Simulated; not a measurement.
**TePb: spectra, masses and deformation potentials**

What do the bands imply for light and for carriers? Levels are solved on a fine mesh after the ground state. Runs: cell and atoms relaxed (PAW); reference run (PAW); unstrained (PAW); all lengths changed by -0.5 % (PAW); all lengths changed by +0.5 % (PAW); z strained by -0.5 %, x and y held (PAW); z strained by +0.5 %, x and y held (PAW); equal xy, yz and zx engineering shears of -0.5 % (PAW); equal xy, yz and zx engineering shears of +0.5 % (PAW); atom 1 moved by (0.010, 0.010, 0.010) Å (PAW); atom 1 moved by (-0.010, -0.010, -0.010) Å (PAW).

Program: an electronic-structure code. Level of theory: DFT PBEsol, frozen-core PAW, scalar-relativistic unless said. These are calculated values, not measurements.

**What was measured.**

From a printed reference work, monograph, for a bulk crystal of TePb at 4.2 K: band gap 0.19 eV (direct).

The runs below are set against these values where they give the same quantity.

## Step 1: The structure to begin with

The structure is cubic, space group Fm-3m (No. 225). Conventional cell: a = 6.462 Å, b = 6.462 Å, c = 6.462 Å, α = 90.00°, β = 90.00°, γ = 90.00°. Te (site symmetry m-3m) is surrounded by 6 Pb at 3.23 Å. Around Pb (site symmetry m-3m) lie 6 Te at 3.23 Å.

Coordinates:

```cif
data_structure
_symmetry_space_group_name_H-M 'P 1'
_symmetry_Int_Tables_number 1
_cell_length_a 4.5693
_cell_length_b 4.5693
_cell_length_c 4.5693
_cell_angle_alpha 60.000
_cell_angle_beta 60.000
_cell_angle_gamma 60.000
_cell_volume 67.46
loop_
_atom_site_label
_atom_site_type_symbol
_atom_site_fract_x
_atom_site_fract_y
_atom_site_fract_z
_atom_site_occupancy
Te1 Te 0.50000 0.50000 0.50000 1
Pb1 Pb 0.00000 0.00000 0.00000 1
```

Cartesian axes are those of the input's lattice vectors. The structure goes back to a database entry.

## Step 2: Cell and atoms relaxed, PAW

The input, input.yaml:

```yaml
crystal:
  lattice:
    - [0.0, 3.231, 3.231]
    - [3.231, 0.0, 3.231]
    - [3.231, 3.231, 0.0]
  atoms:
    - { symbol: Te, position: [0.5, 0.5, 0.5] }
    - { symbol: Pb, position: [0.0, 0.0, 0.0] }
kpoints:
  mp_grid: { grid: [10, 10, 10] }
scf:
  occupations: { method: fermi_dirac, width: 0.1 }
hamiltonian:
  xc: pbesol
  pseudopotentials: { kind: paw }
relax:
  f_tol: 0.002
  max_steps: 80
  cell: {}
output:
  forces: true
  stress: true
```

Run with:

```
$ dft run input.yaml --threads 1 --pin off --max-ram 3072MiB --backend cpu --events-out ev --progress --plain --runs-dir out
```

The program printed:

```text
Engine: dft
Pseudopotentials: kind: paw
Pseudopotential: Te, paw, valence charge 16, recommended cutoff 420 eV (normal), Te.paw
Pseudopotential: Pb, paw, valence charge 14, recommended cutoff 420 eV (normal), Pb.paw
Functional definition: PBEsol
  exchange = pbesol_x
  correlation = pbesol_c
Crystal: 2 atoms, lattice volume = 67.459 Å³
Basis set: ecut = 420 eV, 1363 PW (Γ), exchange–correlation on 64×64×64 points (8 copies of the dense FFT grid, shifted against one another)
Bands: 19, of which v1, the nominal top of the filled ones, is band 15 counted from 1 (14 counted from 0)
Symmetry: 48 space group operations
Space group: Fm-3m (ITA 225), of the structure as read, at distance tolerance 4.1e-5 Å
k-points: 47 of 1000
Non-local potential: Te, projectors of the file, l = 0: 2, l = 1: 2, l = 2: 2, l = 3: 2
Non-local potential: Pb, projectors of the file, l = 0: 2, l = 1: 2, l = 2: 2, l = 3: 2
PAW form: soft (Blöchl's): semilocal exchange-correlation on the pseudo side does not see the compensation charge
PAW frozen core: Te, regenerated for the run's functional, and the local potential with it (the file was generated under x = pbe(κ = 0.804, μ = 0.2195149727645171), c = pbe(β = 0.06672455060314922))
PAW frozen core: Pb, regenerated for the run's functional, and the local potential with it (the file was generated under x = pbe(κ = 0.804, μ = 0.2195149727645171), c = pbe(β = 0.06672455060314922))
PAW one-centre angular grid: Te, 590 points (default); XC on 64 Gauss nodes
PAW one-centre angular grid: Pb, 590 points (default); XC on 64 Gauss nodes
Initial density: superposition of atomic densities (neutral atoms: chi_scale 0, normalization atom), corrected by the library's trained network
Initial wavefunctions: pseudopotential atomic-orbital guess
Functional: x = pbesol(κ = 0.804, μ = 0.12345679012345678), c = pbesol(β = 0.046)
SCF iter   1: F=—  HF=-18657.193075 eV  |F-HF|=—  |Δ(HF+E_count)|=         —  Δρ=2.13e-3  dr2=5.16e-3  ethr=1.77e-3  ⟨swp⟩=6.1  Hψ=4484  notcnv=0
preconditioner: auto → none  [insulator: Δε(μ)=0.648 eV  Ē_g=14.641 eV  σ=0.100 eV  W_gap=0.91  n_scr=14 (ndim 8)  ℏωp=20.2 eV  f_vac=0.014  D(μ)=0.01/eV (n_scr^D=0)  ε∞_Penn≈2.9]
SCF iter   2: F=—  HF=-18657.189377 eV  |F-HF|=—  |Δ(HF+E_count)|=   3.70e-3  Δρ=8.60e-4  dr2=5.36e-4  ethr=1.72e-5  ⟨swp⟩=2.4  Hψ=1860  notcnv=0
SCF iter   3: F=—  HF=-18657.189282 eV  |F-HF|=—  |Δ(HF+E_count)|=   9.55e-5  Δρ=3.07e-4  dr2=5.36e-5  ethr=1.79e-6  ⟨swp⟩=2.0  Hψ=1357  notcnv=0
SCF iter   4: F=—  HF=-18657.189295 eV  |F-HF|=—  |Δ(HF+E_count)|=   1.30e-5  Δρ=1.52e-4  dr2=1.34e-5  ethr=1.79e-7  ⟨swp⟩=1.0  Hψ=893  notcnv=0
SCF iter   5: F=—  HF=-18657.189299 eV  |F-HF|=—  |Δ(HF+E_count)|=   4.07e-6  Δρ=3.22e-5  dr2=5.99e-7  ethr=4.46e-8  ⟨swp⟩=2.0  Hψ=1058  notcnv=0
SCF iter   6: F=-18657.189299 eV  HF=-18657.189299 eV  |F-HF|=1.89e-9  |Δ(HF+E_count)|=   1.89e-7  Δρ=3.52e-6  dr2=6.40e-9  ethr=3.33e-10  ⟨swp⟩=5.0  Hψ=3347  notcnv=0
SCF 1 converged in 6 iterations: F = -18657.189299 eV  dr2 = 6.40e-9
relax step   1: F+E_penalty+E_count = -18657.18929886 eV  Δ(F+E_penalty+E_count) = +0.000e0 eV  max|allowed force component| = 2.150e-29 eV/Å  Δτ_max = 0.0000 Å  P = -0.397 GPa  Ω = 67.459 Å³  (6 SCF iters, dr2 threshold 1.00e-7 eV, accepted)
Crystal: 2 atoms, lattice volume = 66.662 Å³
Basis set: ecut = 420 eV, 1291 PW (Γ), exchange–correlation on 64×64×64 points (8 copies of the dense FFT grid, shifted against one another)
Initial density: handed on by an earlier stage of this run
Initial wavefunctions: those handed on with the density
iter 1 solved again at ethr=1.71e-7 eV; its pass at ethr=3.10e-3 eV (dr2=5.14e-5 eV) is discarded
SCF iter   1: F=—  HF=-18657.190089 eV  |F-HF|=—  |Δ(HF+E_count)|=         —  Δρ=1.91e-4  dr2=3.07e-5  ethr=1.71e-7  ⟨swp⟩=3.1  Hψ=5740  notcnv=0
preconditioner: auto → none  [insulator: Δε(μ)=0.639 eV  Ē_g=14.691 eV  σ=0.100 eV  W_gap=0.91  n_scr=14 (ndim 8)  ℏωp=20.3 eV  f_vac=0.009  D(μ)=0.01/eV (n_scr^D=0)  ε∞_Penn≈2.9]
SCF iter   2: F=—  HF=-18657.190089 eV  |F-HF|=—  |Δ(HF+E_count)|=   8.68e-8  Δρ=9.19e-5  dr2=7.11e-6  ethr=1.02e-7  ⟨swp⟩=1.0  Hψ=893  notcnv=0
iter 3 did not close the SCF: its close was put off for the readings that it lacked (scf_convergence_deferred on its scf_iter line)
SCF iter   3: F=-18657.190090 eV  HF=-18657.190090 eV  |F-HF|=1.42e-8  |Δ(HF+E_count)|=   6.79e-7  Δρ=7.83e-6  dr2=3.58e-8  ethr=2.37e-8  ⟨swp⟩=2.0  Hψ=1084  notcnv=0
iter 4 did not close the SCF: its close was put off for the readings that it lacked (scf_convergence_deferred on its scf_iter line)
SCF iter   4: F=-18657.190090 eV  HF=-18657.190090 eV  |F-HF|=2.74e-9  |Δ(HF+E_count)|=   1.81e-8  Δρ=4.22e-6  dr2=6.34e-9  ethr=1.19e-10  ⟨swp⟩=2.0  Hψ=1377  notcnv=0
iter 5 did not close the SCF: its close was put off for the readings that it lacked (scf_convergence_deferred on its scf_iter line)
SCF iter   5: F=-18657.190090 eV  HF=-18657.190090 eV  |F-HF|=8.73e-11  |Δ(HF+E_count)|=  9.13e-10  Δρ=5.54e-7  dr2=1.89e-10  ethr=2.11e-11  ⟨swp⟩=2.0  Hψ=1301  notcnv=0
SCF iter   6: F=-18657.190090 eV  HF=-18657.190090 eV  |F-HF|=3.64e-12  |Δ(HF+E_count)|=  4.73e-11  Δρ=6.28e-8  dr2=1.07e-12  ethr=1.00e-12  ⟨swp⟩=1.2  Hψ=2243  notcnv=0
SCF 2 converged in 6 iterations: F = -18657.190090 eV  dr2 = 1.07e-12
relax step   2: F+E_penalty+E_count = -18657.19008991 eV  Δ(F+E_penalty+E_count) = -7.911e-4 eV  max|allowed force component| = 9.138e-30 eV/Å  Δτ_max = 0.0000 Å  P = +0.129 GPa  Ω = 66.662 Å³  energy of the carried Pulay correction = +1.097e-4 eV  (6 SCF iters, dr2 threshold 2.00e-7 eV, accepted)
Crystal: 2 atoms, lattice volume = 66.856 Å³
iter 1 solved again at ethr=4.41e-8 eV; its pass at ethr=3.10e-3 eV (dr2=1.32e-5 eV) is discarded
SCF iter   1: F=—  HF=-18657.190139 eV  |F-HF|=—  |Δ(HF+E_count)|=         —  Δρ=4.72e-5  dr2=1.87e-6  ethr=4.41e-8  ⟨swp⟩=3.0  Hψ=5598  notcnv=0
preconditioner: auto → none  [insulator: Δε(μ)=0.646 eV  Ē_g=14.681 eV  σ=0.100 eV  W_gap=0.91  n_scr=14 (ndim 8)  ℏωp=20.3 eV  f_vac=0.010  D(μ)=0.01/eV (n_scr^D=0)  ε∞_Penn≈2.9]
SCF iter   2: F=—  HF=-18657.190140 eV  |F-HF|=—  |Δ(HF+E_count)|=   7.48e-7  Δρ=2.18e-5  dr2=3.94e-7  ethr=6.25e-9  ⟨swp⟩=1.2  Hψ=905  notcnv=0
SCF iter   3: F=—  HF=-18657.190140 eV  |F-HF|=—  |Δ(HF+E_count)|=   8.34e-8  Δρ=8.29e-6  dr2=9.10e-8  ethr=1.31e-9  ⟨swp⟩=2.8  Hψ=1435  notcnv=0
SCF iter   4: F=-18657.190140 eV  HF=-18657.190140 eV  |F-HF|=2.91e-11  |Δ(HF+E_count)|=   2.64e-8  Δρ=1.78e-6  dr2=1.27e-9  ethr=1.39e-10  ⟨swp⟩=5.0  Hψ=3110  notcnv=0
SCF 3 converged in 4 iterations: F = -18657.190140 eV  dr2 = 1.27e-9
relax step   3: F+E_penalty+E_count = -18657.19013963 eV  Δ(F+E_penalty+E_count) = -4.972e-5 eV  max|allowed force component| = 9.992e-30 eV/Å  Δτ_max = 0.0000 Å  P = -0.002 GPa  Ω = 66.856 Å³  energy of the carried Pulay correction = +8.287e-5 eV  (4 SCF iters, dr2 threshold 4.16e-8 eV, accepted)
Initial wavefunctions: pseudopotential atomic-orbital guess (no wavefunctions were taken with the density)
iter 1 solved again at ethr=2.06e-7 eV; its pass at ethr=3.10e-3 eV (dr2=6.19e-5 eV) is discarded
SCF iter   1: F=—  HF=-18657.190049 eV  |F-HF|=—  |Δ(HF+E_count)|=         —  Δρ=9.99e-6  dr2=1.18e-8  ethr=2.06e-7  ⟨swp⟩=3.6  Hψ=7017  notcnv=0
eigensolver tolerance schedule: the retry pair's looser diagonalisation over-reported the residual by 5254.85 of it (diagonalisation noise at 0.54 of the residual, at the tolerance the schedule requests for it); recorded, not acted on — ethr = c·dr2/N_el stays at c = 1.0e-1
SCF iter   2: F=—  HF=-18657.190052 eV  |F-HF|=—  |Δ(HF+E_count)|=   3.17e-6  Δρ=4.68e-6  dr2=2.25e-9  ethr=3.92e-11  ⟨swp⟩=3.8  Hψ=2343  notcnv=0
SCF iter   3: F=—  HF=-18657.190052 eV  |F-HF|=—  |Δ(HF+E_count)|=   2.48e-9  Δρ=9.56e-7  dr2=8.67e-10  ethr=7.51e-12  ⟨swp⟩=2.0  Hψ=1598  notcnv=0
SCF iter   4: F=—  HF=-18657.190052 eV  |F-HF|=—  |Δ(HF+E_count)|=  2.26e-10  Δρ=3.85e-7  dr2=5.00e-11  ethr=2.89e-12  ⟨swp⟩=3.0  Hψ=1634  notcnv=0
SCF iter   5: F=-18657.190052 eV  HF=-18657.190052 eV  |F-HF|=3.64e-12  |Δ(HF+E_count)|=  1.09e-11  Δρ=1.32e-7  dr2=3.24e-12  ethr=1.00e-12  ⟨swp⟩=6.0  Hψ=3664  notcnv=0
SCF 4 converged in 5 iterations: F = -18657.190052 eV  dr2 = 3.24e-12
relax step   4: F+E_penalty+E_count = -18657.19005210 eV  Δ(F+E_penalty+E_count) = +8.753e-5 eV  max|allowed force component| = 1.006e-29 eV/Å  Δτ_max = 0.0000 Å  P = -0.002 GPa  Ω = 66.856 Å³  stress off target by 2.32e-3 GPa  SCF on the basis re-selected at this cell (its energy is not comparable with the rows above)  (5 SCF iters)
basis re-selected at this cell: Δ(F+E_penalty+E_count) = +8.753e-5 eV, ΔP = -0.000 GPa vs the last step (what re-selecting the basis moved, of the pressure what is left beyond the Pulay correction that the steps carried, after the strain that the cell walked since its last selection, with what the two solves' SCF thresholds leave and, on support functions, any second-order correction that the steps lacked; it is no measure of the basis error at this ecutwfc). This SCF's stress stands 2.32e-3 GPa from its target on what of the cell is left free (relax.cell.stress_tol is 5.00e-2 GPa) and its largest allowed force component is 1.01e-29 eV/Å (relax.f_tol is 2.00e-3 eV/Å): within both
SCF converged after 5 iterations
Free energy (F): -18657.190052 eV
Harris-Foulkes:  -18657.190052 eV  (|F-HF|=3.64e-12)
Internal energy: -18657.189263 eV  (E = F + TS)
E sigma→0 (E₀):  -18657.189658 eV
Entropy (-TS):   -0.000789 eV (-0.395 meV/atom)
Fermi energy:    9.059266 eV
--- Per-component energies (eV) ---
  E_band       = -316.748373
  E_kinetic    = 468.860896
  E_local      = -2375.630686  (includes V_loc(G=0)·N_el)
  E_nonlocal   = 44.297648
  E_hartree    = 1248.256132
  E_xc         = -342.868310
  E_vxc        = -237.420466  (∫ρ·V_xc dr)
  E_paw        = -14839.061840  (= ΣΔE_a)
  E_vpaw       = -713.367855  (= ΣTr[D̂ρ^β])
  E_aug_tail   = -0.000162  (compensation charges beyond the density's cutoff)
  E_ewald      = -2861.479874
  E_core_change = 0.436932  (= ΣΔE_core)
  E_smearing   = -0.000789  (= −TS)
  E_closure    = -0.000000  (closes the sum)
  Σ components = -18657.190052   (vs F -18657.190052, Δ=0.00e0)
--- Forces (eV/Å), atoms counted from 1 ---
  atom   1  Te     0.00000000    -0.00000000    -0.00000000
  atom   2  Pb    -0.00000000     0.00000000    -0.00000000
  max |Σ_I F_I| component: 1.56e-29 eV/Å
--- Stress (GPa, compression-positive) ---
       -0.002322       0.000000      -0.000000
       -0.000000      -0.002322       0.000000
       -0.000000      -0.000000      -0.002322
  P = ⅓ Tr σ = -0.0023 GPa (-0.023 kbar)
--- Relaxed structure (3 steps of the walk, 3 accepted, 1 SCFs on fresh bases) ---
  F+E_penalty+E_count = -18657.19005210 eV   max|allowed force component| = 1.006e-29 eV/Å   (the final SCF, on the basis selected at the relaxed cell)
  cell:  # Å, volume = 66.8555 Å³
    - [-2.038148813158236e-34, 3.2213337943646385, 3.2213337943646385]
    - [3.2213337943646385, -1.0190744065791179e-34, 3.2213337943646385]
    - [3.2213337943646385, 3.2213337943646385, -7.643058049343383e-35]
  atoms:
    - { symbol: Te, position: [0.5, 0.5, 0.5] }
    - { symbol: Pb, position: [-1.5522880109582947e-36, 1.2418304087580519e-36, 3.7254912263419216e-36] }
```

Wall time 12 s (1 thread of Arm Neoverse V1, shared host); peak memory 0.37 GiB.

The steps of the relaxation:

```csv
step,energy from step 1 (eV/cell),largest force component (eV/Å),pressure (GPa),volume (Å³)
1,0.0000,0.0000,-0.40,67.46
2,-0.0008,0.0000,0.13,66.66
3,-0.0008,0.0000,0.00,66.86
4,-0.0008,0.0000,0.00,66.86
```

Step 1 is the start. Step 4 repeats the geometry before on a plane-wave basis chosen anew for that cell, so the energy can jump there without any move; the table keeps such jumps.

| input's cell | before | after | change |
| --- | --- | --- | --- |
| a (Å) | 4.569 | 4.556 | -0.3 % |
| b (Å) | 4.569 | 4.556 | -0.3 % |
| c (Å) | 4.569 | 4.556 | -0.3 % |
| volume (Å³/atom) | 33.73 | 33.43 | -0.9 % |

(Continued in part 2 of 3.)
